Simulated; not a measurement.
# LiH: response to strain, displacements and fields, part 3 of 3

The task, for LiH: relax the cell, relax to small forces and stress, compute the phonons at Γ and, if it has a gap, its response to an electric field and get the elastic tensor.

DFT LDA, scalar-relativistic, plane waves, PAW. Earlier steps stand in the parts before.

### 7 Strained cells: the elastic tensor

Contents of input.yaml:

```yaml
crystal:
  lattice:
    - [0.0, 1.9544987987, 1.9544987987]
    - [1.9544987987, 0.0, 1.9544987987]
    - [1.9544987987, 1.9544987987, 0.0]
  atoms:
    - { symbol: Li, position: [0.0, 0.0, 0.0] }
    - { symbol: H, position: [0.5, 0.5, 0.5] }
basis:
  ecutwfc: 420
kpoints:
  mp_grid: { grid: [10, 10, 10] }
hamiltonian:
  xc: lda
scf:
  occupations: { method: fixed }
output:
  forces: true
  stress: true
  eigenvalues: true
elastic:
  mode: relaxed_ion
  stencil: two_point
```

Command:

```
$ dft run input.yaml --threads 1 --pin off --max-ram 2560MiB --backend cpu --events-out ev --progress --plain --runs-dir out
```

What it wrote:

```text
Warning: RAYON_NUM_THREADS=1 ignored (pool sized by the plan → 1); use --threads N
Engine: dft, x86_64-unknown-linux-gnu
Pseudopotentials: kind: paw
Pseudopotential: Li, paw, valence charge 3, recommended cutoff 420 eV (normal), Li.paw
Pseudopotential: H, paw, valence charge 1, recommended cutoff 420 eV (normal), H.paw
Functional definition: SPW92
  exchange = slater_x
  correlation = pw_c
Crystal: 2 atoms, lattice volume = 14.933 Å³
Basis set: ecut = 420 eV, 283 PW (Γ)
Bands: 6, of which v1, the nominal top of the filled ones, is band 2 counted from 1 (1 counted from 0)
Symmetry: 48 space group operations
Space group: Fm-3m (ITA 225), of the structure as read, at distance tolerance 2.5e-5 Å
k-points: 47 of 1000
Non-local potential: Li, projectors of the file, l = 0: 3, l = 1: 2, l = 2: 1
Non-local potential: H, projectors of the file, l = 0: 2, l = 1: 1
PAW form: soft (Blöchl's): semilocal exchange-correlation on the pseudo side does not see the compensation charge
PAW one-centre angular grid: Li, 110 points (default); XC on 64 Gauss nodes
PAW one-centre angular grid: H, 110 points (default); XC on 64 Gauss nodes
Initial density: superposition of atomic densities (neutral atoms: chi_scale 0, normalization atom), corrected by the library's trained network
Initial wavefunctions: pseudopotential atomic-orbital guess
Functional: x = slater, c = lda
SCF iter   1: F=—  HF=-218.224408 eV  |F-HF|=—  |Δ(HF+E_count)|=         —  Δρ=1.27e-2  dr2=1.48e-2  ethr=1.77e-3  ⟨swp⟩=3.4  Hψ=1871  notcnv=0  defer=78
preconditioner: auto → none  [insulator: Δε(μ)=2.409 eV  Ē_g=14.496 eV  n_scr=0 (ndim 8)  ℏωp=13.6 eV  f_vac=0.000  ε∞_Penn≈1.9]
SCF iter   2: F=—  HF=-218.215790 eV  |F-HF|=—  |Δ(HF+E_count)|=   8.62e-3  Δρ=4.49e-3  dr2=1.71e-3  ethr=3.71e-4  ⟨swp⟩=1.6  Hψ=696  notcnv=0  defer=65
SCF iter   3: F=—  HF=-218.214450 eV  |F-HF|=—  |Δ(HF+E_count)|=   1.34e-3  Δρ=1.60e-4  dr2=2.12e-6  ethr=4.27e-5  ⟨swp⟩=2.3  Hψ=455  notcnv=0  defer=68
SCF iter   4: F=—  HF=-218.214450 eV  |F-HF|=—  |Δ(HF+E_count)|=   3.68e-8  Δρ=2.05e-5  dr2=3.91e-8  ethr=5.31e-8  ⟨swp⟩=2.1  Hψ=376  notcnv=0
SCF iter   5: F=—  HF=-218.214449 eV  |F-HF|=—  |Δ(HF+E_count)|=   8.97e-7  Δρ=2.98e-6  dr2=1.01e-9  ethr=9.78e-10  ⟨swp⟩=1.1  Hψ=287  notcnv=0
SCF iter   6: F=—  HF=-218.214449 eV  |F-HF|=—  |Δ(HF+E_count)|=  3.36e-11  Δρ=8.15e-8  dr2=3.85e-13  ethr=2.54e-11  ⟨swp⟩=1.8  Hψ=321  notcnv=0
SCF iter   7: F=-218.214449 eV  HF=-218.214449 eV  |F-HF|=2.84e-14  |Δ(HF+E_count)|=  2.27e-13  Δρ=2.82e-9  dr2=6.92e-16  ethr=1.00e-12  ⟨swp⟩=3.3  Hψ=714  notcnv=0
SCF 1 converged in 7 iterations: F = -218.214449 eV  dr2 = 6.92e-16
Crystal: 2 atoms, lattice volume = 14.903 Å³
Symmetry: 16 space group operations
k-points: 102 of 1000
Initial density: handed on by an earlier stage of this run
Initial wavefunctions: those handed on with the density
iter 1 solved again at ethr=8.44e-8 eV; its pass at ethr=3.10e-3 eV (dr2=3.38e-6 eV) is discarded
SCF iter   1: F=—  HF=-218.214429 eV  |F-HF|=—  |Δ(HF+E_count)|=         —  Δρ=1.63e-4  dr2=3.46e-6  ethr=8.44e-8  ⟨swp⟩=2.3  Hψ=5314  notcnv=0  defer=100
preconditioner: auto → none  [insulator: Δε(μ)=2.519 eV  Ē_g=14.574 eV  n_scr=0 (ndim 8)  ℏωp=13.6 eV  f_vac=0.000  ε∞_Penn≈1.9]
SCF iter   2: F=—  HF=-218.214429 eV  |F-HF|=—  |Δ(HF+E_count)|=   5.78e-7  Δρ=5.96e-5  dr2=4.64e-7  ethr=8.44e-8  ⟨swp⟩=1.0  Hψ=617  notcnv=0
SCF iter   3: F=—  HF=-218.214429 eV  |F-HF|=—  |Δ(HF+E_count)|=   1.45e-8  Δρ=8.43e-6  dr2=7.76e-9  ethr=1.16e-8  ⟨swp⟩=1.1  Hψ=620  notcnv=0
SCF iter   4: F=—  HF=-218.214429 eV  |F-HF|=—  |Δ(HF+E_count)|=  9.94e-10  Δρ=1.55e-7  dr2=2.70e-12  ethr=1.94e-10  ⟨swp⟩=1.0  Hψ=612  notcnv=0
SCF iter   5: F=-218.214429 eV  HF=-218.214429 eV  |F-HF|=0.00e0  |Δ(HF+E_count)|=  7.90e-12  Δρ=2.46e-8  dr2=6.81e-14  ethr=1.00e-12  ⟨swp⟩=4.0  Hψ=1525  notcnv=0
SCF 2 converged in 5 iterations: F = -218.214429 eV  dr2 = 6.81e-14
Crystal: 2 atoms, lattice volume = 14.962 Å³
iter 1 solved again at ethr=2.61e-10 eV; its pass at ethr=3.10e-3 eV (dr2=1.04e-8 eV) is discarded
SCF iter   1: F=—  HF=-218.214437 eV  |F-HF|=—  |Δ(HF+E_count)|=         —  Δρ=5.76e-5  dr2=1.07e-8  ethr=2.61e-10  ⟨swp⟩=1.7  Hψ=5238  notcnv=0  defer=101
preconditioner: auto → none  [insulator: Δε(μ)=2.518 eV  Ē_g=14.537 eV  n_scr=0 (ndim 8)  ℏωp=13.6 eV  f_vac=0.000  ε∞_Penn≈1.9]
SCF iter   2: F=—  HF=-218.214437 eV  |F-HF|=—  |Δ(HF+E_count)|=   3.45e-7  Δρ=2.88e-5  dr2=2.60e-9  ethr=2.61e-10  ⟨swp⟩=1.0  Hψ=612  notcnv=0  defer=101
SCF iter   3: F=—  HF=-218.214437 eV  |F-HF|=—  |Δ(HF+E_count)|=   1.15e-7  Δρ=2.68e-7  dr2=3.06e-13  ethr=6.50e-11  ⟨swp⟩=1.0  Hψ=612  notcnv=0  defer=101
SCF iter   4: F=-218.214437 eV  HF=-218.214437 eV  |F-HF|=0.00e0  |Δ(HF+E_count)|=  9.78e-12  Δρ=2.67e-9  dr2=3.37e-16  ethr=1.00e-12  ⟨swp⟩=3.2  Hψ=1347  notcnv=0
SCF 3 converged in 4 iterations: F = -218.214437 eV  dr2 = 3.37e-16
Symmetry: 8 space group operations
k-points: 171 of 1000
iter 1 solved again at ethr=1.89e-9 eV; its pass at ethr=3.10e-3 eV (dr2=7.56e-8 eV) is discarded
SCF iter   1: F=—  HF=-218.214443 eV  |F-HF|=—  |Δ(HF+E_count)|=         —  Δρ=2.65e-5  dr2=7.92e-8  ethr=1.89e-9  ⟨swp⟩=2.0  Hψ=9041  notcnv=0  defer=171
preconditioner: auto → none  [insulator: Δε(μ)=2.540 eV  Ē_g=14.555 eV  n_scr=0 (ndim 8)  ℏωp=13.6 eV  f_vac=0.000  ε∞_Penn≈1.9]
SCF iter   2: F=—  HF=-218.214443 eV  |F-HF|=—  |Δ(HF+E_count)|=   6.31e-9  Δρ=1.32e-5  dr2=1.96e-8  ethr=1.89e-9  ⟨swp⟩=1.0  Hψ=1026  notcnv=0  defer=171
SCF iter   3: F=—  HF=-218.214443 eV  |F-HF|=—  |Δ(HF+E_count)|=   2.35e-9  Δρ=1.06e-7  dr2=5.45e-13  ethr=4.89e-10  ⟨swp⟩=1.0  Hψ=1026  notcnv=0  defer=171
SCF iter   4: F=-218.214443 eV  HF=-218.214443 eV  |F-HF|=5.68e-14  |Δ(HF+E_count)|=  9.27e-12  Δρ=1.08e-8  dr2=6.45e-15  ethr=1.00e-12  ⟨swp⟩=4.0  Hψ=2565  notcnv=0
SCF 4 converged in 4 iterations: F = -218.214443 eV  dr2 = 6.45e-15
iter 1 solved again at ethr=1.32e-12 eV; its pass at ethr=3.10e-3 eV (dr2=5.28e-11 eV) is discarded
SCF iter   1: F=—  HF=-218.214443 eV  |F-HF|=—  |Δ(HF+E_count)|=         —  Δρ=2.02e-6  dr2=5.41e-11  ethr=1.32e-12  ⟨swp⟩=1.6  Hψ=8860  notcnv=0  defer=170
SCF iter   2: F=—  HF=-218.214443 eV  |F-HF|=—  |Δ(HF+E_count)|=  1.93e-10  Δρ=1.01e-6  dr2=1.34e-11  ethr=1.32e-12  ⟨swp⟩=1.0  Hψ=1026  notcnv=0  defer=170
SCF iter   3: F=-218.214443 eV  HF=-218.214443 eV  |F-HF|=5.68e-14  |Δ(HF+E_count)|=  6.59e-11  Δρ=1.79e-8  dr2=4.91e-15  ethr=1.00e-12  ⟨swp⟩=2.5  Hψ=3160  notcnv=0
SCF 5 converged in 3 iterations: F = -218.214443 eV  dr2 = 4.91e-15
SCF converged after 7 iterations
Free energy (F): -218.214449 eV
Harris-Foulkes:  -218.214449 eV  (|F-HF|=2.84e-14)
Internal energy: -218.214449 eV  (E = F + TS)
E sigma→0 (E₀):  -218.214449 eV
Fermi energy:    1.142602 eV
--- Per-component energies (eV) ---
  E_band       = -87.322245
  E_kinetic    = 36.068555
  E_local      = -120.829459  (includes V_loc(G=0)·N_el)
  E_nonlocal   = -31.567772
  E_hartree    = 33.583925
  E_xc         = -19.983937
  E_vxc        = -26.070244  (∫ρ·V_xc dr)
  E_paw        = -18.995157  (= ΣΔE_a)
  E_vpaw       = -12.090076  (= ΣTr[D̂ρ^β])
  E_aug_tail   = -0.001099  (compensation charges beyond the density's cutoff)
  E_ewald      = -96.489505
  E_smearing   = -0.000000  (= −TS)
  E_closure    = 0.000000  (closes the sum)
  Σ components = -218.214449   (vs F -218.214449, Δ=0.00e0)
--- Forces (eV/Å), atoms counted from 1 ---
  atom   1  Li    -0.00000000     0.00000000     0.00000000
  atom   2  H      0.00000000    -0.00000000    -0.00000000
  max |Σ_I F_I| component: 9.70e-31 eV/Å
--- Stress (GPa, compression-positive) ---
       -0.000562       0.000000       0.000000
        0.000000      -0.000562      -0.000000
        0.000000      -0.000000      -0.000562
  P = ⅓ Tr σ = -0.0006 GPa (-0.006 kbar)
--- Band table (eV; the first three rows and the last of 47) ---
  k-point 0: bands = ["-42.2426", "-4.7008", "18.2806", "19.3063", "19.3063", "19.3063"]
  k-point 1: bands = ["-42.2360", "-4.5231", "16.3338", "18.6364", "18.8983", "18.8983"]
  k-point 2: bands = ["-42.2186", "-4.0014", "12.7417", "17.4235", "18.2356", "18.2356"]
  k-point 46: bands = ["-42.1517", "0.8686", "5.2236", "7.1307", "13.1221", "19.2121"]
--- Elastic constants: 2 strain directions × 2 members + reference (group order 48) ---
  dense FFT box of the reference and of every strained cell: 20×20×20
  strains applied: 11, 23; error gains: componentwise 1.00 (the most a stress slope's error grows in a printed constant), spectral 1.73 (1 for all six strains in a standard setting)
  C = ∂σ_k/∂η_j (tension-positive GPa; Voigt order 11 22 33 23 13 12):
       101.387     10.190     10.190      0.000     -0.000     -0.000
        10.190    101.387     10.190      0.000     -0.000      0.000
        10.190     10.190    101.387      0.000      0.000      0.000
        -0.000      0.000      0.000     51.534     -0.000     -0.000
        -0.000      0.000     -0.000      0.000     51.534     -0.000
        -0.000      0.000      0.000     -0.000     -0.000     51.534
  reference stress σ⁰ (GPa):      0.001      0.001      0.001      0.000     -0.000     -0.000
  C* (energy form; C + prestress term) asymmetry max|C*_kj − C*_jk| = 7.105e-15 GPa — a small one proves nothing (zero by symmetry where the batch's group is 432, −43m or m−3m); a large one is finite-difference/SCF noise where every solve meets its electron count
  moduli (Voigt/Reuss/Hill, GPa): K = 40.59/40.59/40.59   G = 49.16/48.98/49.07   E = 104.93   ν = 0.069
  mechanically stable: yes (min eigenvalue of sym C = 51.53 GPa)
  strain η (Voigt 11):  stress-route row diagonal C_11 = 101.39 GPa, energy-path curvature d²(F+E_count+ΔE)/dδ²/Ω₀ = 101.72 GPa
         δ    σ_11 (GPa)             F (eV)   n_scf  n_hpsi   n_pw
    -2.000e-3      -0.2039        -218.2144289       5    9720    303   relax 0 steps, max|allowed force component| 2.77e-32 eV/Å
     2.000e-3       0.2016        -218.2144371       4    8857    303   relax 0 steps, max|allowed force component| 1.64e-30 eV/Å
  strain η (Voigt 23):  stress-route row diagonal C_44 = 51.53 GPa, energy-path curvature d²(F+E_count+ΔE)/dδ²/Ω₀ = 52.16 GPa
         δ    σ_23 (GPa)             F (eV)   n_scf  n_hpsi   n_pw
    -2.000e-3      -0.1031        -218.2144427       4   15398    303   relax 0 steps, max|allowed force component| 8.69e-31 eV/Å
     2.000e-3       0.1031        -218.2144427       3   14786    303   relax 0 steps, max|allowed force component| 1.13e-30 eV/Å
```

It took 1.9 s on 1 thread of AMD EPYC 9R45 (Zen 5), shared host; peak memory 0.34 GiB.

Derived from the tensor and the density, 0.884 g/cm³, with v_l = √((B+4G/3)/ρ), v_t = √(G/ρ), v_m = [(2/v_t³+1/v_l³)/3]^(−1/3) and Θ = (ħ/k_B)·v_m·(6π²n/V)^(1/3):

| quantity | value |
| --- | --- |
| bulk modulus B | 40.6 GPa |
| shear modulus G | 49.1 GPa |
| B/G | 0.83 |
| universal anisotropy index | 0.02 |
| sound speeds v_l, v_t | 10952, 7451 m/s |
| Debye temperature Θ | 1237 K |

### 8 Outcome

This closing draws on all 3 parts. Changes of volume or cell count from the first structure of part 1.

| quantity | value |
| --- | --- |
| relaxed cell (conventional) | a = 3.909 Å, b = 3.909 Å, c = 3.909 Å, α = 90.00°, β = 90.00°, γ = 90.00° |
| space group (0.01 Å) | Fm-3m (No. 225) |
| volume | 7.47 Å³/atom |
| formation energy (elements from runs with the same settings, not shown) | -0.55 eV/atom |
| optical modes at Γ (without the LO field) | 648 cm⁻¹ |
| ε∞, principal values | 4.98 |
| ε0 with the ions free | 14.3 |
| mean Born charges | Li +1.02, H -1.02 e |
| LO modes for q along x | 1099 cm⁻¹ |
| C11, C12, C44 (relaxed-ion) | 101, 10, 52 GPa |
| B, G, E (Hill) (relaxed-ion) | 41, 49, 105 GPa |
| Poisson ratio (relaxed-ion) | 0.07 |
| Debye temperature | 1237 K |

Relaxation lowered the volume by 11.6 %. LDA usually gives cells that are too small. Against the measured lattice constant a of LiH, 4.083 Å (a printed reference work, textbook), the calculated 3.909 Å is off by -4.3 %. That is the cell relaxed with LDA, without thermal expansion or zero-point motion. No zone-centre mode is imaginary. That tests stability at Γ alone. The ions give 65 % of the static dielectric constant. The log warns that the force constants on this k mesh, and the frequencies and static response formed from them, are not converged. It is stable against strain: the least eigenvalue of C is 52 GPa. By Pugh's rule of thumb B/G = 0.83 (under 1.75) points to a brittle solid; the elastic response is close to isotropic.
